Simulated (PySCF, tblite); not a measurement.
# Thiophene (C4H4S): isotopologues and vibrational averages

Aim: rotational constants, zero-point energies and shieldings of isotopologues of Thiophene (C4H4S) (`c1ccsc1`).

Computed with tblite 0.8.0 (tight binding) and PySCF 2.14.0 (DFT, with response routines of our own); each step states its level. Atoms count from 0 throughout.

**What is known from experiment.**

The geometry comes from microwave spectroscopy as a substitution structure, compiled in a reference work: C–S $1.714$ Å, C2–C3 $1.370$ Å, C3–C4 $1.423$ Å and a C–S–C angle of $92.2^\circ$ [6]. Here sulfur is atom 1, so C2 is bonded to it. A substitution structure is not an equilibrium geometry, and differences of a few thousandths of an ångström are not significant.

The core-level work instead labels the carbon next to sulfur C1 and the outer one C2. Gas-phase photoemission at room temperature, calibrated to $\mathrm{CO_2}$, gives fitted adiabatic C 1s ionisation energies of $290.60$ eV for C1 and $290.35$ eV for C2 [1]. The source finds the higher C1 value consistent with the electronegativity of sulfur [1]. The $0.25$ eV splitting exceeds the resolution of about $0.1$ eV and is a good test of a core-hole calculation.

In C K-edge absorption of the vapour, measured by total ion yield, features at $285.15$ and $285.30$ eV are attributed to transitions from C1 and C2 1s to the lowest $\pi^*$ orbital [1]. This rests on the hypothesis that vibrations, neglected in the accompanying simulation, shape the band [1]. The C1 transition thus lies lower, although its ionisation energy is higher. Two further adiabatic peaks, at $286.68$ and $286.79$ eV, are assigned to C1 1s $\to\sigma^*$(S–C) and C2 1s $\to 2\pi^*$ [1]. The band positions are firmer ground for comparison than the site assignments.

For the first ionisation energy, reference works give $8.860 \pm 0.005$ eV [2] and $8.87$ eV [3], adequate for a check to a few hundredths of an electronvolt.

The compiled gas-phase enthalpy of formation is $115.73$ kJ/mol [4]. If it is converted to an atomisation energy, zero-point motion is decisive: a static calculation overestimates the binding by roughly $1.8$ eV.

The compiled dipole moment, $0.52$ D [7], is close to the usual value of roughly $0.55$ D. The mean polarisability of $9.00 \times 10^{-24}$ cm³ [7] is low against the usual value of roughly $9.7 \times 10^{-24}$ cm³ and is a doubtful benchmark.

Compiled proton couplings, probably measured in solution rather than in the gas, are $J_{23} = 5.2$, $J_{34} = 3.6$, $J_{25} = 2.7$ and $J_{24} = 1.3$ Hz [5]; they test the ordering better than the exact magnitudes.

Sources

[1] "Study of the electronic structure of short chain oligothiophenes" (2023, arXiv:2307.11715)
[2] a printed reference work, on ionization potentials of molecular species
[3] a printed reference work, on ionisation energies and formation enthalpies of molecules
[4] a printed reference work, on thermodynamic data of sulfur compounds
[5] a printed reference work, on proton NMR spin systems and coupling constants
[6] a printed reference work, on microwave structures of aromatic five-membered ring molecules
[7] a printed reference work, on dielectric and polar properties of organic molecules

This is context; the session makes no direct comparison.

## Step 1: The starting structure

9 atoms, charge 0, multiplicity 1; geometry from: force field or distance geometry start.

Bonds of the start (Å): C0–C1 1.39, C0–C4 1.34, C0–H5 1.09, C1–C2 1.29, C1–H6 1.13, C2–H7 1.09, C2–S3 1.83, C4–H8 1.11, S3–C4 1.80.

## Step 2: GFN2-xTB relaxation, lowest of a short conformer search

The job: settings as JSON, then the geometry in Å.

```
{"job": {"xc": "GFN2-xTB", "basis": "xTB", "kind": "relax"}, "charge": 0, "multiplicity": 1}
C      0.736100    -0.556100    -0.036500
C     -0.647600    -0.616700     0.030300
C     -1.362300     0.459300     0.086800
S     -0.108100     1.776200    -0.116800
C      1.301800     0.658000    -0.105500
H      1.326900    -1.474800    -0.046900
H     -1.127400    -1.631800     0.139500
H     -2.448300     0.553900     0.166700
H      2.383300     0.856000    -0.218300
```

On the command line:

```console
$ OMP_NUM_THREADS=1 python ens_run.py task.json out
```

This one command runs the whole study; its stages follow in the order run.

Standard output:

```text
step      E/eV     max force
  0    -375.22853    5.173
  1    -375.48839    3.097
  2    -375.64213    1.326
  3    -375.82626    1.377
  4    -375.92320    1.245
  5    -375.96679    0.527
  6    -375.98209    0.474
  7    -375.99850    0.407
  8    -376.01019    0.351
  9    -376.01359    0.142
 10    -376.01415    0.042
 11    -376.01426    0.029
 12    -376.01431    0.019
 13    -376.01434    0.013
 14    -376.01436    0.016
 15    -376.01438    0.016
 16    -376.01440    0.012
 17    -376.01441    0.011
 18    -376.01442    0.010
 19    -376.01442    0.007
 20    -376.01442    0.003
```

Gain 0.786 eV; displacement 0.14 Å root mean square.

## Step 3: Tight optimisation and Hessian

The job: settings as JSON, then the geometry in Å.

```
{"job": {"xc": "B3LYP", "basis": "pcSseg-1", "grid": 2, "temperatures": [100, 400], "kind": "geom"}, "charge": 0, "multiplicity": 1}
C      0.755123    -0.649229    -0.038534
C     -0.652745    -0.736677     0.067737
C     -1.249884     0.480725     0.060679
S     -0.108091     1.758671    -0.076580
C      1.190006     0.632314    -0.123942
H      1.407593    -1.503857    -0.050761
H     -1.189357    -1.665225     0.145484
H     -2.293645     0.714190     0.128171
H      2.195245     0.993063    -0.212972
```

Standard output:

```text
step   0  E = -15047.6519243 eV  max force = 0.41699
step   1  E = -15047.6778230 eV  max force = 0.08423
step   2  E = -15047.6780587 eV  max force = 0.01156
step   3  E = -15047.6780620 eV  max force = 0.00125
step   4  E = -15047.6780620 eV  max force = 0.00125
step   5  E = -15047.6780620 eV  max force = 0.00010
harmonic wavenumbers (cm-1): 457.8 579.0 615.1 698.3 728.2 746.2 834.7 875.1 891.2 927.8 1047.3 1101.5 1103.5 1272.4 1393.6 1446.4 1556.6 3193.1 3205.8 3238.6 3241.5
```

It took 6 min on 1 thread of Intel Xeon Platinum 8488C, shared host; peak memory 0.61 GiB.

## Step 4: Displacements along the modes, parent

The job: settings as JSON, then the geometry in Å.

```
{"job": {"xc": "B3LYP", "basis": "pcSseg-1", "grid": 2, "temperatures": [100, 400], "kind": "vib", "mass_numbers": [12, 12, 12, 32, 12, 1, 1, 1, 1]}, "charge": 0, "multiplicity": 1}
C      0.761826    -0.649985    -0.039305
C     -0.659259    -0.738304     0.068435
C     -1.265123     0.485074     0.061757
S     -0.108829     1.771432    -0.076567
C      1.204542     0.638535    -0.125484
H      1.424268    -1.509392    -0.051965
H     -1.205215    -1.672787     0.147469
H     -2.322157     0.708469     0.129842
H      2.224193     0.990934    -0.214901
```

Standard output:

```text
mode    cm-1    km/mol   phi_rrr   E(+)/cm-1  E(-)/cm-1
  1    457.78     0.98      -0.2      82.45      82.44
  2    578.97     0.00       0.1     104.31     104.32
  3    615.13     0.40      37.9     112.08     109.35
  4    698.35     0.00       0.3     129.01     128.94
  5    728.22   145.84       0.5     133.08     133.06
  6    746.21     0.27       0.1     134.38     134.47
  7    834.67    25.52    -142.6     145.27     155.53
  8    875.10     1.13       0.0     157.60     157.47
  9    891.16     0.59      -0.7     161.46     161.47
 10    927.82     0.00       0.7     168.31     168.26
 11   1047.27     2.60     156.6     194.42     183.16
 12   1101.54     4.35      17.6     199.46     198.20
 13   1103.53     5.75       6.6     199.28     198.87
 14   1272.42    10.88       0.1     229.51     229.26
 15   1393.56     0.14      49.7     252.77     249.19
 16   1446.41    11.15      93.0     263.98     257.29
 17   1556.57     0.00      -0.7     280.37     280.44
 18   3193.13     3.02       3.3     577.43     577.20
 19   3205.77     1.50    1199.1     622.49     536.30
 20   3238.58     0.39     -81.4     582.54     588.35
 21   3241.45     1.45    1257.4     630.96     540.56
```

Run time: 6.6 min. Hardware: 1 thread of Intel Xeon Platinum 8488C, shared host; peak memory 0.58 GiB.

## Step 5: Displacements along the modes, 2H at atom 5

The job, as its differences from that of step 4:

```diff
@@ -1,2 +1,2 @@
-{"job": {"xc": "B3LYP", "basis": "pcSseg-1", "grid": 2, "temperatures": [100, 400], "kind": "vib", "mass_numbers": [12, 12, 12, 32, 12, 1, 1, 1, 1]}, "charge": 0, "multiplicity": 1}
+{"job": {"xc": "B3LYP", "basis": "pcSseg-1", "grid": 2, "temperatures": [100, 400], "kind": "vib", "mass_numbers": [12, 12, 12, 32, 12, 2, 1, 1, 1]}, "charge": 0, "multiplicity": 1}
 C      0.761826    -0.649985    -0.039305
```

Standard output:

```text
mode    cm-1    km/mol   phi_rrr   E(+)/cm-1  E(-)/cm-1
  1    451.02     2.78       0.2      81.22      81.23
  2    527.00     5.69       0.0      95.26      95.27
  3    613.05     0.35     -37.4     109.00     111.69
  4    659.90    60.30      -0.4     119.63     119.65
  5    701.83    21.31      -0.1     130.25     130.32
  6    721.64     1.46      38.7     131.39     128.71
  7    801.06    15.30     -58.0     142.32     146.51
  8    823.74    42.71       0.1     150.39     150.36
  9    864.60     5.52      60.3     157.89     153.44
 10    893.24     6.15      83.8     163.91     157.93
 11    908.55     0.13      -1.9     165.68     165.79
 12   1054.99     6.89     -90.9     186.94     193.48
 13   1102.40     4.99     -39.6     197.90     200.69
 14   1230.72     5.14      -9.5     221.62     222.53
 15   1374.19     0.81      42.1     249.09     246.00
 16   1438.22    10.99     171.2     265.34     253.05
 17   1536.38     0.49      78.0     279.60     273.99
 18   2370.33     0.87    1205.3     472.83     386.26
 19   3199.58     2.33    1791.8     645.22     516.63
 20   3237.54     0.64    1422.9     637.84     535.74
 21   3240.45     0.97    1543.9     642.36     531.46
```

It took 6.5 min on 1 thread of Intel Xeon Platinum 8488C, shared host; peak memory 0.6 GiB.

## Step 6: Displacements along the modes, 2H at atom 7

The job, as its differences from that of step 5:

```diff
@@ -1,2 +1,2 @@
-{"job": {"xc": "B3LYP", "basis": "pcSseg-1", "grid": 2, "temperatures": [100, 400], "kind": "vib", "mass_numbers": [12, 12, 12, 32, 12, 2, 1, 1, 1]}, "charge": 0, "multiplicity": 1}
+{"job": {"xc": "B3LYP", "basis": "pcSseg-1", "grid": 2, "temperatures": [100, 400], "kind": "vib", "mass_numbers": [12, 12, 12, 32, 12, 1, 1, 2, 1]}, "charge": 0, "multiplicity": 1}
 C      0.761826    -0.649985    -0.039305
```

Standard output:

```text
mode    cm-1    km/mol   phi_rrr   E(+)/cm-1  E(-)/cm-1
  1    438.19     0.08       0.2      78.95      78.97
  2    566.97    23.53      -0.3     103.37     103.42
  3    580.97     4.43       0.1     104.86     104.88
  4    606.94     0.76     -33.6     108.03     110.46
  5    717.38    96.09       0.5     133.26     133.21
  6    742.55     1.68     -50.9     131.88     135.67
  7    766.61    11.59      46.6     139.95     136.55
  8    850.54    11.27    -107.2     149.42     157.05
  9    862.51     4.61      -1.5     157.01     157.07
 10    912.30     1.42      54.8     166.31     162.34
 11    923.95     0.59       0.3     167.74     167.72
 12   1055.37     1.48     139.2     195.38     185.35
 13   1101.91     4.82     -40.7     197.81     200.77
 14   1245.33    13.48      25.4     225.52     223.49
 15   1368.47     1.42     -59.7     244.37     248.60
 16   1439.07    11.46     -58.7     257.20     261.43
 17   1549.41     0.01     -61.0     276.91     281.32
 18   2397.01     0.76    1204.7     477.56     391.01
 19   3193.92     2.76    -278.3     567.60     587.58
 20   3207.17     1.85   -1304.9     533.04     626.83
 21   3239.99     0.95    1815.8     653.22     522.91
```

Run time: 6.2 min. Hardware: 1 thread of Intel Xeon Platinum 8488C, shared host; peak memory 0.51 GiB.

## Step 7: Vibrational averages by isotopologue

The job: settings as JSON, then the geometry in Å.

```
{"job": {"xc": "B3LYP", "basis": "pcSseg-1", "grid": 2, "temperatures": [100, 400], "kind": "iso"}, "charge": 0, "multiplicity": 1}
C      0.761826    -0.649985    -0.039305
C     -0.659259    -0.738304     0.068435
C     -1.265123     0.485074     0.061757
S     -0.108829     1.771432    -0.076567
C      1.204542     0.638535    -0.125484
H      1.424268    -1.509392    -0.051965
H     -1.205215    -1.672787     0.147469
H     -2.322157     0.708469     0.129842
H      2.224193     0.990934    -0.214901
```

Standard output:

```text
parent
  Be/MHz 7994.764 5353.489 3206.403
  B0/MHz 7934.299 5323.632 3184.373
  ZPE/cm-1 14576.8
  <sigma>(0 K)/ppm 44.192 44.166 38.707 217.417 38.750 24.032 24.031 23.938 23.939
2H at atom 5
  Be/MHz 7810.619 5077.698 3077.203
  B0/MHz 7752.159 5049.878 3056.467
  ZPE/cm-1 13875.2
  <sigma>(0 K)/ppm 44.448 44.276 38.688 217.766 38.878 24.113 24.030 23.937 23.939
2H at atom 7
  Be/MHz 7389.584 5349.86 3103.216
  B0/MHz 7336.644 5319.692 3082.248
  ZPE/cm-1 13883.3
  <sigma>(0 K)/ppm 44.196 44.364 38.987 218.288 38.879 24.034 24.033 24.011 23.943
```

Rotational constants (MHz) at equilibrium and in the ground state:

```csv
isotopologue,Be,B0,zero-point change (cm⁻¹)
parent,"7994.8, 5353.5, 3206.4","7934.3, 5323.6, 3184.4",0.0
2H at atom 5,"7810.6, 5077.7, 3077.2","7752.2, 5049.9, 3056.5",-701.6
2H at atom 7,"7389.6, 5349.9, 3103.2","7336.6, 5319.7, 3082.2",-693.5
```

Shieldings of the first species (ppm): at equilibrium, the vibrational parts at 0 K, and the averages:

```
atom  equilibrium  anharmonic  harmonic     0 K   100 K   400 K
  C0        48.06       -1.24     -2.63   44.19   44.18   43.81
  C1        48.06       -1.25     -2.65   44.17   44.15   43.79
  C2        43.16       -1.69     -2.76   38.71   38.68   38.11
  S3       239.11       -6.76    -14.93  217.42  217.30  214.28
  C4        43.17       -1.69     -2.73   38.75   38.72   38.15
  H5        24.44       -0.10     -0.31   24.03   24.03   24.02
  H6        24.44       -0.10     -0.31   24.03   24.03   24.02
  H7        24.36       -0.10     -0.32   23.94   23.94   23.91
  H8        24.36       -0.10     -0.32   23.94   23.94   23.91
```

Isotope effects on the shieldings at 0 K (ppb; positive means more shielded):

| atom | 2H at atom 5 | 2H at atom 7 |
| --- | --- | --- |
| C0 | 256 | 4 |
| C1 | 110 | 198 |
| C2 | -19 | 280 |
| S3 | 349 | 871 |
| C4 | 128 | 129 |
| H5 | 80 | 1 |
| H6 | -1 | 3 |
| H7 | -1 | 73 |
| H8 | 0 | 4 |

## Step 8: Results

| quantity | value |
| --- | --- |
| point group | C2v |
| B0 of the first species | 7934.3, 5323.6, 3184.4 MHz |
| zero-point energy | 14577 cm⁻¹ |
| zero-point change of σ(S3) | -21.69 ppm |

**Reading.** Zero-point motion changes the shielding of S3 most, by -21.69 ppm. The largest secondary isotope effect is 871 ppb on S3, 2 bonds from the change (2H at atom 7).
